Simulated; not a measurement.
# TaGe2: from a guess to a relaxed structure, part 2 of 4

The task: take a trial cell of TaGe2 to zero force and stress.

DFT PBE, scalar-relativistic, plane waves, PAW. The steps go on from the part before.

## 3. A loose first relaxation

File input.yaml:

```yaml
crystal:
  lattice:
    - [4.93799833, 0.0, 0.0]
    - [-2.46899916, 4.27643199, 0.0]
    - [0.0, 0.0, 6.73000002]
  atoms:
    - { symbol: Ta, position: [0.5, 0.0, 0.5] }
    - { symbol: Ta, position: [0.5, 0.5, 0.83333333] }
    - { symbol: Ta, position: [0.0, 0.5, 0.16666667] }
    - { symbol: Ge, position: [0.164, 0.32800001, 0.5] }
    - { symbol: Ge, position: [0.836, 0.164, 0.83333333] }
    - { symbol: Ge, position: [0.67199999, 0.836, 0.16666667] }
    - { symbol: Ge, position: [0.836, 0.67199999, 0.5] }
    - { symbol: Ge, position: [0.164, 0.836, 0.83333333] }
    - { symbol: Ge, position: [0.32800001, 0.164, 0.16666667] }
basis:
  ecutwfc: 420
kpoints:
  mp_grid: { grid: [6, 6, 4] }
hamiltonian:
  xc: pbe
scf:
  occupations: { method: gaussian, width: 0.1 }
  lower_state_search: "off"
output:
  forces: true
  stress: true
  eigenvalues: true
relax:
  adjacent_minimum: "off"
  f_tol: 0.04
  max_steps: 70
  cell: { stress_tol: 0.4 }
```

The run is started by

```
$ dft run input.yaml --threads 1 --pin off --max-ram 2560MiB --backend cpu --events-out ev --progress --plain --runs-dir out
```

What it wrote:

```text
Warning: RAYON_NUM_THREADS=1 ignored (pool sized by the plan → 1); use --threads N
Engine: dft, x86_64-unknown-linux-gnu
Pseudopotentials: kind: paw
Pseudopotential: Ta, paw, valence charge 13, recommended cutoff 420 eV (normal), Ta.paw
Pseudopotential: Ge, paw, valence charge 14, recommended cutoff 420 eV (normal), Ge.paw
Functional definition: PBE
  parameter kappa = 0.804
  parameter beta = 0.06672455060314922
  exchange = pbe_x(kappa = kappa, mu = beta*pi^2/3)
  correlation = pbe_c(beta = beta)
Crystal: 9 atoms, lattice volume = 142.118 Å³
Basis set: ecut = 420 eV, 2777 PW (Γ), exchange–correlation on 72×72×90 points (8 copies of the dense FFT grid, shifted against one another)
Bands: 74, of which v1, the nominal top of the filled ones, is band 62 counted from 1 (61 counted from 0)
Symmetry: 12 space group operations
Space group: P6222 (ITA 180), of the structure as read, at distance tolerance 5.2e-5 Å
k-points: 21 of 144 (time reversal used)
Non-local potential: Ta, projectors of the file, l = 0: 3, l = 1: 2, l = 2: 2, l = 3: 1
Non-local potential: Ge, projectors of the file, l = 0: 2, l = 1: 2, l = 2: 3, l = 3: 1
PAW form: soft (Blöchl's): semilocal exchange-correlation on the pseudo side does not see the compensation charge
PAW one-centre angular grid: Ta, 590 points (default); XC on 64 Gauss nodes
PAW one-centre angular grid: Ge, 590 points (default); XC on 64 Gauss nodes
Initial density: superposition of atomic densities (neutral atoms: chi_scale 0, normalization atom), corrected by the library's trained network
Initial wavefunctions: pseudopotential atomic-orbital guess
Functional: x = pbe(κ = 0.804, μ = 0.2195149727645171), c = pbe(β = 0.06672455060314922)
SCF iter   1: F=—  HF=-55568.553740 eV  |F-HF|=—  |Δ(HF+E_count)|=         —  Δρ=2.86e-3  dr2=7.44e-3  ethr=1.77e-3  ⟨swp⟩=5.6  Hψ=6292  notcnv=0
preconditioner: auto → Resta (q_TF=auto, 2.663 Å⁻¹)  ε∞=3.5  [insulator: Δε(μ)=0.133 eV  Ē_g=19.593 eV  σ=0.100 eV  W_gap=0.59  n_scr=40 (ndim 8)  ℏωp=31.0 eV  f_vac=0.000  D(μ)=3.51/eV (n_scr^D=22)  ε∞_Penn≈3.5]
SCF iter   2: F=—  HF=-55568.555738 eV  |F-HF|=—  |Δ(HF+E_count)|=   2.00e-3  Δρ=1.56e-3  dr2=1.72e-3  ethr=6.05e-6  ⟨swp⟩=2.0  Hψ=2781  notcnv=0
SCF iter   3: F=—  HF=-55568.556944 eV  |F-HF|=—  |Δ(HF+E_count)|=   1.21e-3  Δρ=2.07e-4  dr2=3.35e-5  ethr=1.40e-6  ⟨swp⟩=2.0  Hψ=1833  notcnv=0
SCF iter   4: F=—  HF=-55568.556944 eV  |F-HF|=—  |Δ(HF+E_count)|=   5.50e-7  Δρ=4.47e-5  dr2=2.20e-6  ethr=2.73e-8  ⟨swp⟩=2.0  Hψ=2463  notcnv=0
SCF iter   5: F=—  HF=-55568.556940 eV  |F-HF|=—  |Δ(HF+E_count)|=   3.28e-6  Δρ=1.71e-5  dr2=1.61e-7  ethr=1.79e-9  ⟨swp⟩=2.0  Hψ=2464  notcnv=0
SCF iter   6: F=-55568.556940 eV  HF=-55568.556940 eV  |F-HF|=6.69e-9  |Δ(HF+E_count)|=   1.19e-7  Δρ=3.83e-6  dr2=1.15e-8  ethr=8.13e-11  ⟨swp⟩=8.0  Hψ=5652  notcnv=0
SCF 1 converged in 6 iterations: F = -55568.556940 eV  dr2 = 1.15e-8
relax step   1: F+E_penalty+E_count = -55568.55694043 eV  Δ(F+E_penalty+E_count) = +0.000e0 eV  max|allowed force component| = 1.067e-2 eV/Å  Δτ_max = 0.0000 Å  P = +6.155 GPa  Ω = 142.118 Å³  (6 SCF iters, dr2 threshold 1.00e-7 eV, accepted)
Crystal: 9 atoms, lattice volume = 153.829 Å³
Basis set: ecut = 420 eV, 3029 PW (Γ), exchange–correlation on 72×72×90 points (8 copies of the dense FFT grid, shifted against one another)
Initial density: handed on by an earlier stage of this run
Initial wavefunctions: those handed on with the density
iter 1 solved again at ethr=1.59e-4 eV; its pass at ethr=3.10e-3 eV (dr2=1.96e-1 eV) is discarded
SCF iter   1: F=—  HF=-55568.571130 eV  |F-HF|=—  |Δ(HF+E_count)|=         —  Δρ=6.96e-3  dr2=1.91e-1  ethr=1.59e-4  ⟨swp⟩=1.0  Hψ=6876  notcnv=0
preconditioner: auto → Kerker (q_TF=auto, 2.628 Å⁻¹)  [metal: Δε(μ)=0.140 eV  Ē_g=19.356 eV  σ=0.100 eV  W_gap=0.49  n_scr=40 (ndim 8)  ℏωp=29.8 eV  f_vac=0.000  D(μ)=3.63/eV (n_scr^D=22)]
SCF iter   2: F=—  HF=-55568.544407 eV  |F-HF|=—  |Δ(HF+E_count)|=   2.67e-2  Δρ=3.89e-3  dr2=6.06e-2  ethr=1.55e-4  ⟨swp⟩=1.9  Hψ=1613  notcnv=0
SCF iter   3: F=—  HF=-55568.531870 eV  |F-HF|=—  |Δ(HF+E_count)|=   1.25e-2  Δρ=9.07e-4  dr2=1.51e-3  ethr=4.93e-5  ⟨swp⟩=2.0  Hψ=1831  notcnv=0
SCF iter   4: F=—  HF=-55568.531032 eV  |F-HF|=—  |Δ(HF+E_count)|=   8.37e-4  Δρ=3.27e-4  dr2=1.89e-4  ethr=1.23e-6  ⟨swp⟩=2.0  Hψ=2594  notcnv=0
SCF iter   5: F=—  HF=-55568.531007 eV  |F-HF|=—  |Δ(HF+E_count)|=   2.58e-5  Δρ=7.12e-5  dr2=1.01e-5  ethr=1.54e-7  ⟨swp⟩=3.0  Hψ=2866  notcnv=0
SCF iter   6: F=-55568.531005 eV  HF=-55568.531005 eV  |F-HF|=8.17e-8  |Δ(HF+E_count)|=   1.15e-6  Δρ=1.55e-5  dr2=4.32e-7  ethr=7.32e-10  ⟨swp⟩=6.1  Hψ=5812  notcnv=0
SCF 2 converged in 6 iterations: F = -55568.531005 eV  dr2 = 4.32e-7
relax step   2: F+E_penalty+E_count = -55568.53100529 eV  Δ(F+E_penalty+E_count) = +2.594e-2 eV  max|allowed force component| = 1.407e-1 eV/Å  Δτ_max = 0.0057 Å  P = -5.620 GPa  Ω = 153.829 Å³  energy of the carried Pulay correction = -3.704e-3 eV  (6 SCF iters, dr2 threshold 9.00e-7 eV, rejected (line search))
Crystal: 9 atoms, lattice volume = 147.971 Å³
Basis set: ecut = 420 eV, 2885 PW (Γ), exchange–correlation on 72×72×90 points (8 copies of the dense FFT grid, shifted against one another)
iter 1 solved again at ethr=3.22e-5 eV; its pass at ethr=3.10e-3 eV (dr2=3.96e-2 eV) is discarded
SCF iter   1: F=—  HF=-55568.663567 eV  |F-HF|=—  |Δ(HF+E_count)|=         —  Δρ=3.42e-3  dr2=3.97e-2  ethr=3.22e-5  ⟨swp⟩=1.0  Hψ=7806  notcnv=0
preconditioner: auto → Resta (q_TF=auto, 2.646 Å⁻¹)  ε∞=3.5  [insulator: Δε(μ)=0.123 eV  Ē_g=19.312 eV  σ=0.100 eV  W_gap=0.55  n_scr=40 (ndim 8)  ℏωp=30.4 eV  f_vac=0.000  D(μ)=3.62/eV (n_scr^D=22)  ε∞_Penn≈3.5]
SCF iter   2: F=—  HF=-55568.656248 eV  |F-HF|=—  |Δ(HF+E_count)|=   7.32e-3  Δρ=1.46e-3  dr2=6.38e-3  ethr=3.22e-5  ⟨swp⟩=2.0  Hψ=1735  notcnv=0
SCF iter   3: F=—  HF=-55568.654859 eV  |F-HF|=—  |Δ(HF+E_count)|=   1.39e-3  Δρ=2.67e-4  dr2=1.01e-4  ethr=5.19e-6  ⟨swp⟩=2.0  Hψ=1829  notcnv=0
SCF iter   4: F=—  HF=-55568.654814 eV  |F-HF|=—  |Δ(HF+E_count)|=   4.49e-5  Δρ=1.03e-4  dr2=1.14e-5  ethr=8.21e-8  ⟨swp⟩=2.0  Hψ=2594  notcnv=0
SCF iter   5: F=—  HF=-55568.654826 eV  |F-HF|=—  |Δ(HF+E_count)|=   1.20e-5  Δρ=1.86e-5  dr2=4.65e-7  ethr=9.25e-9  ⟨swp⟩=2.0  Hψ=2588  notcnv=0
SCF iter   6: F=—  HF=-55568.654841 eV  |F-HF|=—  |Δ(HF+E_count)|=   1.54e-5  Δρ=2.14e-6  dr2=7.52e-9  ethr=3.78e-10  ⟨swp⟩=2.0  Hψ=1881  notcnv=0
SCF iter   7: F=-55568.654841 eV  HF=-55568.654841 eV  |F-HF|=2.40e-10  |Δ(HF+E_count)|=   1.38e-9  Δρ=3.88e-7  dr2=2.18e-10  ethr=4.68e-12  ⟨swp⟩=4.6  Hψ=4669  notcnv=0
SCF 3 converged in 7 iterations: F = -55568.654841 eV  dr2 = 2.18e-10
relax step   3: F+E_penalty+E_count = -55568.65484103 eV  Δ(F+E_penalty+E_count) = -9.790e-2 eV  max|allowed force component| = 5.072e-3 eV/Å  Δτ_max = 0.0045 Å  P = -0.416 GPa  Ω = 147.971 Å³  energy of the carried Pulay correction = -1.878e-3 eV  (7 SCF iters, accepted)
Crystal: 9 atoms, lattice volume = 147.575 Å³
iter 1 solved again at ethr=1.32e-7 eV; its pass at ethr=3.10e-3 eV (dr2=1.63e-4 eV) is discarded
SCF iter   1: F=—  HF=-55568.655582 eV  |F-HF|=—  |Δ(HF+E_count)|=         —  Δρ=2.34e-4  dr2=1.85e-4  ethr=1.32e-7  ⟨swp⟩=2.0  Hψ=6264  notcnv=0
preconditioner: auto → Resta (q_TF=auto, 2.647 Å⁻¹)  ε∞=3.5  [insulator: Δε(μ)=0.115 eV  Ē_g=19.396 eV  σ=0.100 eV  W_gap=0.54  n_scr=40 (ndim 8)  ℏωp=30.4 eV  f_vac=0.000  D(μ)=3.58/eV (n_scr^D=22)  ε∞_Penn≈3.5]
SCF iter   2: F=—  HF=-55568.655554 eV  |F-HF|=—  |Δ(HF+E_count)|=   2.74e-5  Δρ=9.94e-5  dr2=2.90e-5  ethr=1.32e-7  ⟨swp⟩=2.0  Hψ=1761  notcnv=0
SCF iter   3: F=—  HF=-55568.655548 eV  |F-HF|=—  |Δ(HF+E_count)|=   6.19e-6  Δρ=2.02e-5  dr2=5.77e-7  ethr=2.36e-8  ⟨swp⟩=2.0  Hψ=1821  notcnv=0
iter 4 did not close the SCF: its close was put off for the readings that it lacked (scf_convergence_deferred on its scf_iter line)
SCF iter   4: F=-55568.655548 eV  HF=-55568.655548 eV  |F-HF|=1.24e-10  |Δ(HF+E_count)|=   2.88e-7  Δρ=8.14e-6  dr2=7.11e-8  ethr=4.69e-10  ⟨swp⟩=2.0  Hψ=2594  notcnv=0
iter 5 did not close the SCF: its close was put off for the readings that it lacked (scf_convergence_deferred on its scf_iter line)
SCF iter   5: F=-55568.655548 eV  HF=-55568.655548 eV  |F-HF|=1.06e-9  |Δ(HF+E_count)|=   1.01e-8  Δρ=1.43e-6  dr2=3.32e-9  ethr=5.78e-11  ⟨swp⟩=2.0  Hψ=2523  notcnv=0
SCF iter   6: F=-55568.655548 eV  HF=-55568.655548 eV  |F-HF|=2.91e-11  |Δ(HF+E_count)|=  6.55e-11  Δρ=1.74e-7  dr2=6.30e-11  ethr=2.70e-12  ⟨swp⟩=1.0  Hψ=3587  notcnv=0
SCF 4 converged in 6 iterations: F = -55568.655548 eV  dr2 = 6.30e-11
relax step   4: F+E_penalty+E_count = -55568.65554795 eV  Δ(F+E_penalty+E_count) = -7.069e-4 eV  max|allowed force component| = 1.080e-3 eV/Å  Δτ_max = 0.0006 Å  P = -0.027 GPa  Ω = 147.575 Å³  energy of the carried Pulay correction = -1.752e-3 eV  (6 SCF iters, dr2 threshold 5.01e-7 eV, accepted)
Basis set: ecut = 420 eV, 2885 PW (Γ), exchange–correlation on 72×72×96 points (8 copies of the dense FFT grid, shifted against one another)
Initial wavefunctions: pseudopotential atomic-orbital guess (no wavefunctions were taken with the density)
iter 1 solved again at ethr=4.56e-8 eV; its pass at ethr=3.10e-3 eV (dr2=5.61e-5 eV) is discarded
SCF iter   1: F=—  HF=-55568.651546 eV  |F-HF|=—  |Δ(HF+E_count)|=         —  Δρ=1.22e-3  dr2=4.64e-5  ethr=4.56e-8  ⟨swp⟩=3.1  Hψ=9764  notcnv=0
preconditioner: auto → Resta (q_TF=auto, 2.647 Å⁻¹)  ε∞=3.5  [insulator: Δε(μ)=0.114 eV  Ē_g=19.402 eV  σ=0.100 eV  W_gap=0.54  n_scr=40 (ndim 8)  ℏωp=30.4 eV  f_vac=0.000  D(μ)=3.58/eV (n_scr^D=22)  ε∞_Penn≈3.5]
SCF iter   2: F=—  HF=-55568.656000 eV  |F-HF|=—  |Δ(HF+E_count)|=   4.45e-3  Δρ=6.18e-4  dr2=1.20e-5  ethr=3.77e-8  ⟨swp⟩=1.0  Hψ=1554  notcnv=0
SCF iter   3: F=—  HF=-55568.657470 eV  |F-HF|=—  |Δ(HF+E_count)|=   1.47e-3  Δρ=1.35e-5  dr2=1.16e-7  ethr=9.74e-9  ⟨swp⟩=1.0  Hψ=1554  notcnv=0
SCF iter   4: F=—  HF=-55568.657478 eV  |F-HF|=—  |Δ(HF+E_count)|=   8.37e-6  Δρ=1.83e-6  dr2=3.83e-9  ethr=9.40e-11  ⟨swp⟩=2.0  Hψ=2594  notcnv=0
iter 5 did not close the SCF: its close was put off for the readings that it lacked (scf_convergence_deferred on its scf_iter line)
SCF iter   5: F=-55568.657478 eV  HF=-55568.657478 eV  |F-HF|=1.38e-10  |Δ(HF+E_count)|=  3.13e-10  Δρ=6.25e-7  dr2=4.50e-10  ethr=3.12e-12  ⟨swp⟩=2.0  Hψ=2592  notcnv=0
SCF iter   6: F=-55568.657478 eV  HF=-55568.657478 eV  |F-HF|=2.18e-11  |Δ(HF+E_count)|=  7.28e-11  Δρ=1.49e-7  dr2=2.47e-11  ethr=1.00e-12  ⟨swp⟩=2.2  Hψ=3685  notcnv=0
SCF 5 converged in 6 iterations: F = -55568.657478 eV  dr2 = 2.47e-11
relax step   5: F+E_penalty+E_count = -55568.65747824 eV  Δ(F+E_penalty+E_count) = -1.930e-3 eV  max|allowed force component| = 1.052e-3 eV/Å  Δτ_max = 0.0000 Å  P = -0.017 GPa  Ω = 147.575 Å³  stress off target by 2.13e-2 GPa  SCF on the basis re-selected at this cell (its energy is not comparable with the rows above)  (6 SCF iters)
basis re-selected at this cell: Δ(F+E_penalty+E_count) = -1.930e-3 eV, ΔP = +0.010 GPa vs the last step (what re-selecting the basis moved, of the pressure what is left beyond the Pulay correction that the steps carried, after the strain that the cell walked since its last selection, with what the two solves' SCF thresholds leave and, on support functions, any second-order correction that the steps lacked; it is no measure of the basis error at this ecutwfc). The dense FFT grid was sized anew with the basis: this SCF ran on 36×36×48 points, the steps before it on 36×36×45, so part of this shift can come from that change (see relax.cell in the input reference). This SCF's stress stands 2.13e-2 GPa from its target on what of the cell is left free (relax.cell.stress_tol is 4.00e-1 GPa) and its largest allowed force component is 1.05e-3 eV/Å (relax.f_tol is 4.00e-2 eV/Å): within both
SCF converged after 6 iterations
Free energy (F): -55568.657478 eV
Harris-Foulkes:  -55568.657478 eV  (|F-HF|=2.18e-11)
Internal energy: -55568.639588 eV  (E = F + TS)
E sigma→0 (E₀):  -55568.648533 eV
Entropy (-TS):   -0.017890 eV (-1.988 meV/atom)
Fermi energy:    16.112725 eV
--- Per-component energies (eV) ---
  E_band       = -725.094152
  E_kinetic    = 1774.088854
  E_local      = -13644.209743  (includes V_loc(G=0)·N_el)
  E_nonlocal   = 2554.040187
  E_hartree    = 5907.817958
  E_xc         = -1114.738339
  E_vxc        = -1008.209715  (∫ρ·V_xc dr)
  E_paw        = -37309.180604  (= ΣΔE_a)
  E_vpaw       = -2216.441644  (= ΣTr[D̂ρ^β])
  E_aug_tail   = 0.002250  (compensation charges beyond the density's cutoff)
  E_ewald      = -13736.460152
  E_smearing   = -0.017890  (= −TS)
  E_closure    = 0.000000  (closes the sum)
  Σ components = -55568.657478   (vs F -55568.657478, Δ=0.00e0)
--- Forces (eV/Å), atoms counted from 1 ---
  atom   1  Ta     0.00000000     0.00000000    -0.00000000
  atom   2  Ta    -0.00000000     0.00000000     0.00000000
  atom   3  Ta    -0.00000000     0.00000000    -0.00000000
  atom   4  Ge    -0.00000000    -0.00105156     0.00000000
  atom   5  Ge     0.00091068    -0.00052578    -0.00000000
  atom   6  Ge     0.00091068     0.00052578     0.00000000
  atom   7  Ge     0.00000000     0.00105156    -0.00000000
  atom   8  Ge    -0.00091068     0.00052578     0.00000000
  atom   9  Ge    -0.00091068    -0.00052578    -0.00000000
  max |Σ_I F_I| component: 6.96e-17 eV/Å
--- Stress (GPa, compression-positive) ---
       -0.021259      -0.000000       0.000000
        0.000000      -0.021259       0.000000
        0.000000       0.000000      -0.009412
  P = ⅓ Tr σ = -0.0173 GPa (-0.173 kbar)
--- Band table (eV; the first three rows and the last of 21) ---
  k-point 0: bands = ["-52.0985", "-52.0902", "-52.0902", "-18.6958", "-18.6958", "-18.6845", "-18.6422", "-18.6422", "-18.5923", "-18.5794", "-18.5734", "-18.5734", "-8.6959", "-8.6359", "-8.6359", "-8.6191", "-8.6191", "-8.5792", "-8.5759", "-8.5759", "-8.5719", "-8.5649", "-8.5642", "-8.5606", "-8.5606", "-8.5574", "-8.5574", "-8.5446", "-8.5446", "-8.5302", "-8.5169", "-8.5169", "-8.5166", "-8.5166", "-8.5151", "-8.4922", "-8.4909", "-8.4867", "-8.4867", "-8.4847", "-8.4847", "-8.4479", "2.6583", "5.7547", "5.7547", "9.0145", "9.0145", "10.1543", "10.3894", "10.6237", "10.6237", "12.5261", "12.5261", "12.6910", "13.7000", "13.7000", "13.8055", "13.8207", "13.8207", "13.9780", "13.9780", "14.5451", "16.9983", "18.4162", "18.6564", "18.6564", "19.1260", "19.2148", "19.5320", "19.5320", "19.7567", "19.7567", "19.9592", "20.3178"]
  k-point 1: bands = ["-52.0978", "-52.0930", "-52.0882", "-18.7167", "-18.6777", "-18.6645", "-18.6456", "-18.6442", "-18.6027", "-18.5872", "-18.5823", "-18.5580", "-8.6830", "-8.6441", "-8.6403", "-8.6256", "-8.5979", "-8.5977", "-8.5900", "-8.5861", "-8.5805", "-8.5620", "-8.5597", "-8.5582", "-8.5555", "-8.5522", "-8.5488", "-8.5485", "-8.5340", "-8.5285", "-8.5244", "-8.5187", "-8.5143", "-8.5131", "-8.4956", "-8.4942", "-8.4934", "-8.4921", "-8.4901", "-8.4849", "-8.4799", "-8.4558", "2.8843", "4.5448", "6.9398", "8.6735", "9.4774", "10.2596", "10.3555", "10.5536", "10.8888", "11.4902", "12.1069", "12.1609", "13.5554", "13.8148", "13.8832", "14.0277", "14.1872", "14.1874", "14.4207", "15.2583", "17.4163", "18.0781", "18.6854", "18.7512", "18.9548", "19.2780", "19.3198", "19.5467", "19.5679", "19.6260", "19.9331", "20.0163"]
  k-point 2: bands = ["-52.0957", "-52.0957", "-52.0875", "-18.7240", "-18.6609", "-18.6609", "-18.6453", "-18.6300", "-18.6300", "-18.5880", "-18.5880", "-18.5519", "-8.6540", "-8.6497", "-8.6497", "-8.6385", "-8.6032", "-8.5970", "-8.5970", "-8.5921", "-8.5921", "-8.5575", "-8.5575", "-8.5566", "-8.5497", "-8.5494", "-8.5494", "-8.5405", "-8.5295", "-8.5295", "-8.5189", "-8.5124", "-8.5124", "-8.5079", "-8.5079", "-8.5005", "-8.4924", "-8.4924", "-8.4854", "-8.4832", "-8.4714", "-8.4714", "3.5388", "3.5388", "7.5935", "8.5495", "9.9275", "9.9275", "10.1312", "10.7825", "10.7825", "11.4743", "11.4743", "12.1341", "13.6662", "13.6662", "13.8727", "13.9420", "14.2206", "14.2206", "14.3645", "17.1332", "17.1332", "18.1632", "18.1632", "18.8493", "19.0468", "19.3403", "19.3605", "19.3991", "19.3991", "19.6800", "19.9604", "19.9604"]
  k-point 20: bands = ["-52.0957", "-52.0916", "-52.0916", "-18.7133", "-18.7031", "-18.7031", "-18.6264", "-18.6264", "-18.5968", "-18.5750", "-18.5750", "-18.5697", "-8.6744", "-8.6469", "-8.6469", "-8.6381", "-8.6381", "-8.6102", "-8.6095", "-8.5769", "-8.5769", "-8.5730", "-8.5730", "-8.5678", "-8.5569", "-8.5475", "-8.5475", "-8.5464", "-8.5292", "-8.5292", "-8.5118", "-8.5118", "-8.4969", "-8.4945", "-8.4929", "-8.4929", "-8.4887", "-8.4887", "-8.4837", "-8.4804", "-8.4804", "-8.4552", "5.4421", "5.4421", "5.5795", "6.6519", "6.6519", "7.9726", "11.2642", "11.4082", "11.4082", "11.4491", "13.4293", "13.4293", "13.5219", "13.5219", "13.5599", "13.8608", "15.3825", "15.3825", "16.0426", "16.0426", "16.9460", "17.9299", "17.9299", "17.9920", "18.5108", "18.5108", "18.9330", "18.9330", "19.0007", "19.2880", "19.7070", "20.3765"]
--- Relaxed structure (4 steps of the walk, 3 accepted, 1 SCFs on fresh bases) ---
  F+E_penalty+E_count = -55568.65747824 eV   max|allowed force component| = 1.052e-3 eV/Å   (the final SCF, on the basis selected at the relaxed cell)
  cell:  # Å, volume = 147.5746 Å³
    - [5.003710755942713, -2.9251666633372918e-9, 3.6447876474943304e-34]
    - [-2.5018553754380877, 4.33334062929841, -2.917854236575954e-33]
    - [4.967482611141809e-34, -4.305151596322901e-33, 6.806073181084975]
  atoms:
    - { symbol: Ta, position: [0.5000000000000001, 2.1127485314311937e-20, 0.5000000000000001] }
    - { symbol: Ta, position: [0.5000000000000001, 0.5, 0.8333333333333334] }
    - { symbol: Ta, position: [6.624524165652075e-35, 0.5, 0.16666666666666669] }
    - { symbol: Ge, position: [0.1644593271906029, 0.32891865438120577, 0.5000000000000001] }
    - { symbol: Ge, position: [0.8355406728093973, 0.16445932719060288, 0.8333333333333334] }
    - { symbol: Ge, position: [0.6710813456187943, 0.8355406728093973, 0.16666666666666669] }
    - { symbol: Ge, position: [0.8355406728093973, 0.6710813456187941, 0.5000000000000001] }
    - { symbol: Ge, position: [0.16445932719060286, 0.835540672809397, 0.8333333333333334] }
    - { symbol: Ge, position: [0.3289186543812058, 0.16445932719060288, 0.16666666666666669] }
```

Run time: 95 s. Hardware: 1 thread of Intel Xeon Platinum 8259CL at 2.50GHz (Skylake/Cascade Lake), shared host; peak memory 0.56 GiB.

Step by step:

| step | E - E(step 1) (eV/cell) | largest force component (eV/Å) | pressure (GPa) | volume (Å³) |
| --- | --- | --- | --- | --- |
| 1 | 0.0000 | 0.0107 | 6.15 | 142.12 |
| 2 | 0.0259 | 0.1407 | -5.62 | 153.83 |
| 3 | -0.0979 | 0.0051 | -0.42 | 147.97 |
| 4 | -0.0986 | 0.0011 | -0.03 | 147.57 |
| 5 | -0.1005 | 0.0011 | -0.02 | 147.57 |

Step 1 is the start. Step 5 repeats the geometry before it on a plane-wave basis chosen anew for that cell, so its energy need not be comparable with the rows above. Step 2 was tried and not accepted.

|  | before | after | change |
| --- | --- | --- | --- |
| a (Å) | 4.938 | 5.004 | +1.3 % |
| b (Å) | 4.938 | 5.004 | +1.3 % |
| c (Å) | 6.730 | 6.806 | +1.1 % |
| volume (Å³/atom) | 15.79 | 16.40 | +3.8 % |
| shortest distance (Å) | 2.646 | 2.679 | +1.3 % |
| space group (0.01 Å) | P6_222 | P6_222 | same |

Forces and stress were held to the start's 12 operations: a distortion of lower symmetry was not tested.

(Continued in part 3 of 4.)
